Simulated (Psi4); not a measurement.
**BF3 (boron trifluoride): MP3/aug-cc-pVDZ**

Aim: the vertical ionisation energy of BF3 (boron trifluoride) at MP3/aug-cc-pVDZ, from 2 runs. 

Program for the calculation: Psi4 1.11.

2 further runs of the same task are left out: 1 that didn't finish, 1 set aside as unsound or not needed.

**Experimental background.**

Boron trifluoride is a planar molecule of $D_{3h}$ symmetry. A compiled B–F distance, obtained from electron diffraction and infrared data, is $1.313$ Å [8].

Compiled vibrational fundamentals for the isotopologue $^{10}$BF$_3$ are $888\ \mathrm{cm^{-1}}$ for $\nu_1$ ($A_1'$), $718\ \mathrm{cm^{-1}}$ for $\nu_2$ ($A_2''$), $1505\ \mathrm{cm^{-1}}$ for $\nu_3$ ($E'$) and $482\ \mathrm{cm^{-1}}$ for $\nu_4$ ($E'$) [6]. In absolute terms the boron mass matters most for $\nu_3$, which lies some $50\ \mathrm{cm^{-1}}$ lower in the more abundant $^{11}$BF$_3$, whereas $\nu_1$ leaves the boron atom at rest and is almost unaffected. Compared with a static calculation, vibrational averaging lengthens the bond by a few thousandths of an ångström, and anharmonicity places the fundamentals about 1–2 % below the harmonic wavenumbers.

The compiled enthalpy of formation of the gas from the elements is $-271.082\ \mathrm{kcal\,mol^{-1}}$ at 0 K [1] and $-1135.95 \pm 0.8\ \mathrm{kJ\,mol^{-1}}$ at 298.15 K [2]. The standard molar entropy of the gas at 298.15 K is given as $254.12\ \mathrm{J\,mol^{-1}\,K^{-1}}$ [5].

Compiled ionisation energies from ultraviolet photoelectron spectroscopy cover four bands. The first, assigned to $1a_2'$, has an adiabatic energy of $15.57 \pm 0.02$ eV and a vertical energy of $15.95 \pm 0.02$ eV [4]. In the same order, the values are $16.30 \pm 0.01$ and $16.67 \pm 0.01$ eV for $1e''$, $16.92 \pm 0.01$ and $17.14 \pm 0.01$ eV for $3e'$, and $18.98 \pm 0.01$ and $19.13 \pm 0.02$ eV for $1a_2''$ [4]. The assignment of the first three bands is disputed: another study gives them to $3e'$, $1a_2'$ and $1e''$, in that order [4]. The gap between adiabatic and vertical energies narrows from $0.38$ eV in the first band to $0.15$ eV in the last.

Vacuum-ultraviolet absorption was measured with synchrotron radiation on gas enriched in $^{10}$B, at pressures up to 101 kPa; the uncertainty of $\pm 0.25$ nm on each peak reflects the spectrometer resolution [3]. The absorption in this range is very weak. Peaks occur at $137.88$, $139.41$ and $140.76$ nm in one band, and at $154.56$, $157.37$ and $159.95$ nm in a second [3]. A third band has peaks at $193.97$, $195.59$, $197.04$, $198.62$, $200.16$, $201.70$ and $203.37$ nm, tentatively read as a vibrational series of a transition that changes the molecular symmetry [3]. Neighbouring peaks in this band are about $0.05$ eV apart; if the reading is right, they mark vibronic levels, and no single one gives the vertical excitation energy. At shorter wavelengths, earlier work quoted in the same paper found its longest-wavelength distinctive feature at 95 nm, with a peak cross section of 45 Mb [3].

The compiled average dipole polarizability of the ground state is $3.31 \times 10^{-24}\ \mathrm{cm^3}$ [7]. This is well above the usual electronic polarizability, about $2.4 \times 10^{-24}\ \mathrm{cm^3}$, and is unsuited to comparison with a purely electronic result.

Compiled nuclear magnetic resonance data give a $^{19}$F shift of $-131$ ppm relative to CFCl$_3$, a $^{11}$B shift of $10$ ppm relative to Et$_2$O·BF$_3$, and a one-bond $^{11}$B–$^{19}$F coupling of $15$ Hz [9].

Sources

[1] a printed reference work, on thermochemical data of barium, beryllium, bismuth, boron compounds
[2] a printed reference work, on standard thermochemical values of elements and compounds
[3] "High-resolution, vacuum-ultraviolet absorption spectrum of boron trifluoride" (2014, arXiv:1410.4737)
[4] a printed reference work, on ultraviolet photoelectron ionization energies of small molecules
[5] a printed reference work, on thermodynamic functions of common elements and compounds
[6] a printed reference work, on vibrational frequencies of planar XY3 molecules and ions
[7] a printed reference work, on average electric dipole polarizabilities of molecules
[8] a printed reference work, on gas-phase structures of small inorganic molecules
[9] a printed reference work, on NMR chemical shifts and coupling constants of heteronuclei

This is context; the session makes no direct comparison.

## Step 1: The molecule

BF3: 4 atoms, total charge 0, spin state singlet. SMILES: `FB(F)F`. Geometry: relaxed at PBE0-D4/def2-TZVP.

Bond lengths: F1–B2 1.311 Å, B2–F3 1.311 Å, B2–F4 1.311 Å. Angles: F1–B2–F3 120.0°, F1–B2–F4 120.0°, F3–B2–F4 120.0°.

## Step 2: The energy at MP3/aug-cc-pVDZ

Contents of job.py:

```python
import psi4

psi4.set_memory('2200 MB')
psi4.set_num_threads(1)
psi4.core.set_output_file('psi4.out', False)

m = psi4.geometry("""
0 1
F      1.02776535     0.39824088     2.21906759
B      0.00003779     0.00000000     0.00001890
F     -0.50109868    -2.31209881    -0.73627509
F     -0.52672336     1.91385793    -1.48279250
units bohr
symmetry c1
no_reorient
no_com
""")

psi4.set_options({
    'puream': True,
    'e_convergence': 1e-09,
    'd_convergence': 1e-08,
    'scf_type': 'pk',
    'num_frozen_docc': 4,
    'mp_type': 'conv',
})

e, wfn = psi4.energy("mp3/aug-cc-pVDZ", return_wfn=True)
print(f'total energy {e:.8f} hartree = {e * 27.211386:.5f} eV')
```

Run with:

```console
$ python job.py
```

psi4.out:

```text
[...]
  Running in c1 symmetry.
[...]
  Nuclear repulsion =  111.109146357298144
[...]
  Multiplicity = 1
[...]
  Nalpha       = 16
  Nbeta        = 16
[...]
    Number of basis functions: 92
[...]
   @RHF iter   1:  -323.14711975145303   -9.39534e-01   5.20724e-03 DIIS/ADIIS
[...]
   @RHF iter   9:  -323.22271873307625   -1.06297e-11   6.80432e-09 DIIS
[...]
    Orbital Energies [Eh]
    ---------------------
    Doubly Occupied:
       1A    -26.353707     2A    -26.353701     3A    -26.353689
       4A     -7.805803     5A     -1.695995     6A     -1.652655
       7A     -1.652646     8A     -0.865016     9A     -0.818583
      10A     -0.818577    11A     -0.765886    12A     -0.702433
      13A     -0.702429    14A     -0.688557    15A     -0.688550
      16A     -0.664861
[...]
  @RHF Final Energy:  -323.22271873307625
   => Energetics <=
    Nuclear Repulsion Energy =            111.1091463572981439
    One-Electron Energy =                -671.4975536514045871
    Two-Electron Energy =                 237.1656885610301231
    Total Energy =                       -323.2227187330762490
[...]
 Multipole Moments:
 ------------------------------------------------------------------------------------
     Multipole            Electronic (a.u.)      Nuclear  (a.u.)        Total (a.u.)
 ------------------------------------------------------------------------------------
 L = 1.  Multiply by 2.5417464519 to convert [e a0] to [Debye]
 Dipole X            :          0.0003930           -0.0003213            0.0000717
 Dipole Y            :          0.0000025           -0.0000000            0.0000025
 Dipole Z            :         -0.0000587            0.0000945            0.0000358
 Magnitude           :                                                    0.0000802
[...]
	SCS-MP2 Total Energy (a.u.)        :  -323.87701385294133
	SOS-MP2 Total Energy (a.u.)        :  -323.86318220686792
[...]
	SOS-PI-MP2 Total Energy (a.u.)     :  -323.91244862792877
[...]
	MP2 Total Energy (a.u.)            :  -323.90467714508804
[...]
	SCS-MP3 Total Energy (a.u.)        :  -323.87617588387099
[...]
	MP3 Total Energy (a.u.)            :  -323.90132526880672
[...]
```

The script printed:

```text
total energy -323.90132527 hartree = -8813.80399 eV
```

Wall time 20 s (1 thread of Intel Xeon at 2.50GHz (Skylake/Cascade Lake), shared host); peak memory 0.69 GiB.

## Step 3: The doublet cation, same level

Contents of bf3.in:

```
memory 2.2 GB

molecule {
  1 2
  F
  B 1 R2
  F 2 R3 1 A3
  F 2 R4 1 A4 3 D4

  R2 = 1.311142
  R3 = 1.31115
  A3 = 120.00173
  R4 = 1.311149
  A4 = 120.00116
  D4 = 179.99649
  symmetry c1
}

set {
  basis           aug-cc-pVDZ
  reference       uhf
  puream          true
  e_convergence   1e-09
  d_convergence   1e-08
  scf_type        pk
  num_frozen_docc 4
  maxiter         100
  mp_type         conv
}

e = energy("mp3")
```

Run with:

```console
$ psi4 -n 1 bf3.in bf3.out
```

bf3.out:

```text
[...]
  Running in c1 symmetry.
[...]
  Nuclear repulsion =  111.109151371812246
[...]
  Multiplicity = 2
[...]
  Nalpha       = 16
  Nbeta        = 15
[...]
    Number of basis functions: 92
[...]
   @UHF iter   1:  -322.55517350625547   -3.47587e-01   3.55919e-03 ADIIS/DIIS
[...]
   @UHF iter  14:  -322.61479452389267   -1.42109e-12   4.10097e-09 DIIS
[...]
   @S^2 Observed:                7.920836081E-01
[...]
    Orbital Energies [Eh]
    ---------------------
    Alpha Occupied:
       1A    -26.762412     2A    -26.762388     3A    -26.762380
       4A     -8.157313     5A     -2.084269     6A     -2.045145
       7A     -2.045124     8A     -1.227850     9A     -1.199991
      10A     -1.199990    11A     -1.129013    12A     -1.103626
      13A     -1.103622    14A     -1.091207    15A     -1.064204
      16A     -1.064186
    Alpha Virtual:
      17A     -0.137582    18A     -0.127366    19A     -0.081484
      20A     -0.081484    21A     -0.070210    22A     -0.007552
      23A      0.033845    24A      0.033845    25A      0.074612
[...]
  @UHF Final Energy:  -322.61479452389267
   => Energetics <=
    Nuclear Repulsion Energy =            111.1091513718122457
    One-Electron Energy =                -659.8963054126079442
    Two-Electron Energy =                 226.1723595169030716
    Total Energy =                       -322.6147945238926695
  UHF NO Occupations:
  HONO-2 :   14  A 1.9901742
  HONO-1 :   15  A 1.9901719
[...]
 Multipole Moments:
 ------------------------------------------------------------------------------------
     Multipole            Electronic (a.u.)      Nuclear  (a.u.)        Total (a.u.)
 ------------------------------------------------------------------------------------
 L = 1.  Multiply by 2.5417464519 to convert [e a0] to [Debye]
 Dipole X            :         -0.0000590            0.0000079           -0.0000511
 Dipole Y            :         -0.0000133            0.0000006           -0.0000127
 Dipole Z            :         -0.0001512            0.0000074           -0.0001439
 Magnitude           :                                                    0.0001532
[...]
	SCS-MP2 Total Energy (a.u.)        :  -323.28389366765106
	SOS-MP2 Total Energy (a.u.)        :  -323.26616229558124
[...]
	SOS-PI-MP2 Total Energy (a.u.)     :  -323.31626750878809
[...]
	MP2 Total Energy (a.u.)            :  -323.31935641179047
[...]
	SCS-MP3 Total Energy (a.u.)        :  -323.28038799261418
[...]
	MP3 Total Energy (a.u.)            :  -323.30533371164302
[...]
```

Wall time 33 s (1 thread of Intel Xeon at 2.50GHz (Skylake/Cascade Lake), shared host); peak memory 0.73 GiB.

## Step 4: Summary of results

At MP3/aug-cc-pVDZ, 4 core orbitals frozen:

| quantity | value |
| --- | --- |
| singlet BF3: total energy | -323.90133 Eh |
| singlet BF3: HOMO energy (Hartree–Fock orbitals) | -18.09 eV |
| singlet BF3: LUMO energy (Hartree–Fock orbitals) | 1.33 eV |
| singlet BF3: HOMO–LUMO gap (Hartree–Fock orbitals) | 19.42 eV |
| singlet BF3: correlation energy (4 core orbitals frozen) | -678.6 mEh |
| doublet cation: total energy | -323.30533 Eh |
| doublet cation: HOMO energy (Hartree–Fock orbitals) (highest over α and β) | -23.72 eV |
| doublet cation: LUMO energy (Hartree–Fock orbitals) (lowest over α and β) | -15.07 eV |
| doublet cation: correlation energy (4 core orbitals frozen) | -690.5 mEh |
| doublet cation: ⟨S²⟩ of the reference determinant | 0.792 |
| vertical ionisation energy (to the doublet cation) | 16.218 eV |

What this shows: Removing an electron at fixed nuclei costs 16.22 eV (1565 kJ/mol).
